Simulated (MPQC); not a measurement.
# UHF/3-21G run of doublet [CH2Cl2]+

We compute the energy of doublet [CH2Cl2]+. 

Program for the calculation: MPQC 2.3.1.

6 further runs of the same task are left out: 3 that didn't finish, 3 set aside as unsound or not needed. Runs told in other sessions of the task aren't counted.

**1. Starting point**

[CH2Cl2]+ has 5 atoms, charge +1, and is taken as a doublet. As SMILES of the parent species, `ClCCl`. The coordinates come from a PBE0-D4/def2-TZVP relaxation. That shape belongs to the parent species and isn't relaxed for this state.

Bond lengths: Cl1–C2 1.762 Å, C2–Cl3 1.762 Å, C2–H4 1.086 Å, C2–H5 1.086 Å. Angles: Cl1–C2–Cl3 112.9°, Cl1–C2–H4 108.1°, Cl1–C2–H5 108.1°, Cl3–C2–H4 108.1°, Cl3–C2–H5 108.1°, H4–C2–H5 111.4°.

**2. The energy at UHF/3-21G**

run.in reads:

```
molecule<Molecule>: (
  symmetry = c1
  unit = angstrom
  { atoms geometry } = {
    Cl [ 1.630750      -0.338670       0.265360 ]
    C  [ -0.101090      -0.082670       0.062890 ]
    Cl [ -0.474220       1.284450      -0.984760 ]
    H  [ -0.525010      -0.976700      -0.384090 ]
    H  [ -0.530410       0.113600       1.040610 ]
  }
)
basis<GaussianBasisSet>: (
  name = "3-21G"
  molecule = $:molecule
  basisdir = "."
  puream = yes
)
mpqc: (
  checkpoint = no
  savestate = no
  restart = no
  do_energy = yes
  do_gradient = no
  optimize = no
  mole<UHF>: (
    molecule = $:molecule
    basis = $:basis
    total_charge = 1
    multiplicity = 2
    memory = 1000000000
    print_evals = yes
    print_npa = yes
    maxiter = 120
    value_accuracy = 1e-08
    guess_wavefunction<HSOSHF>: (
      molecule = $:molecule
      total_charge = 1
      multiplicity = 2
      memory = 1000000000
      value_accuracy = 1e-3
      basis<GaussianBasisSet>: (
        name = "STO-3G"
        molecule = $:molecule
      )
      guess_wavefunction<ExtendedHuckelWfn>: (
        molecule = $:molecule
        total_charge = 1
        multiplicity = 2
        basis<GaussianBasisSet>: (
          name = "STO-3G"
          molecule = $:molecule
        )
      )
    )
  )
)
```

The basis set 3-21G is read from a file made from the Basis Set Exchange's data (not shown).

Launch:

```
mpqc run.in > run.out
```

**Question.** What will come out? Wanted: total energy; ⟨S²⟩.

Computed results:

Level: UHF/3-21G.

| quantity | value |
| --- | --- |
| total energy | -952.95148 Eh |
| ⟨S²⟩ | 0.757 |

**Sources of the measured values.**

The compiled enthalpy of formation of gaseous CH₂Cl₂ from the elements at 298 K is −22.1 kcal/mol [1] or −95.40 kJ/mol [2], the former being about 3 kJ/mol less negative. The compiled value for 0 K is −88.5 kJ/mol [3], and should be compared with the other two only after thermal correction. Vaporisation of the pure liquid at 298.15 K takes 28.56 kJ/mol [2]. Atomization of the gas to C, 2 H and 2 Cl is put at 355 kcal/mol [15], a rounded figure that rests on an older heat of formation. A static atomization energy is larger than the measured enthalpy, because the molecule's zero-point energy of roughly 18 kcal/mol is only partly offset by thermal terms of a few kcal/mol.

Compiled electric dipole moments are 5.40 × 10⁻³⁰ C m [5], an older value, 5.34 × 10⁻³⁰ C m [6] and 1.60 D [7]; the last two agree on conversion. The compiled mean polarizability volume is 6.80 × 10⁻²⁴ cm³ [6]. The first ionisation energy is given as 11.32 eV [8], and gas-phase photoelectron spectroscopy places the Cl 2s level at 277.6 eV [12]. Resonant annihilation of positrons in the low-pressure gas gives a measured binding energy of 32 ± 4 meV for a positron attached to the neutral molecule [4].

For ³⁵Cl, the compiled quadrupole coupling components along the a, b and c inertial axes are −41.8, 2.6 and 39.2 MHz [13]. The b component is an old value, and later work gives a somewhat smaller one. These axes do not follow the C–Cl bonds, so a computed tensor has to be rotated into the inertial frame before comparison. An older coupling constant along the bond, from hyperfine structure in the microwave rotational spectrum of the gas, has a magnitude of 78.4 MHz [14]. This is exactly twice the c component, which suggests that it was derived from the same kind of data by assuming a field gradient symmetric about the bond, so it should not be taken as an independent check.

Compiled NMR parameters are a methylene ¹H shift of 5.3 ppm [11], a one-bond C–H coupling of 178.0 Hz [9] and a geminal H–H coupling of −7.5 Hz [10]. They most likely refer to the liquid or a solution rather than the gas, and so serve as general guides rather than fine tests of a calculation on the isolated molecule.

Sources

[1] a printed reference work, on standard thermodynamic properties of inorganic and organic compounds
[2] a printed reference work, on physical properties of chlorinated organic solvents
[3] a printed reference work, on enthalpies of formation of small atmospheric molecules
[4] "Effect of chlorination on positron binding to hydrocarbons: experiment and theory" (2021, arXiv:2104.05338)
[5] a printed reference work, on molecular polarisabilities and hyperpolarisabilities of small molecules
[6] a printed reference work, on molecular dipole moments, polarizabilities and electron affinities
[7] a printed reference work, on intermolecular forces, dipole moments and molecular polarizabilities
[8] a printed reference work, on gas-phase proton affinities and ionisation energies
[9] a printed reference work, on carbon-13 NMR shifts and coupling constants
[10] a printed reference work, on proton NMR spin systems and coupling constants
[11] a printed reference work, on proton NMR shifts, units and azeotrope tables
[12] a printed reference work, on core-electron binding energies of compounds by photoelectron spectroscopy
[13] a printed reference work, on nuclear quadrupole coupling constants in molecules
[14] a printed reference work, on nuclear quadrupole resonance coupling constants and chemical shifts
[15] a printed reference work, on atomization energies and formation heats of organic molecules

Cost: the MPQC run behind this (5 atoms in its input) took 7.2 s of wall time on one thread of Arm Neoverse N1. The host was shared with other jobs, which can slow a run.
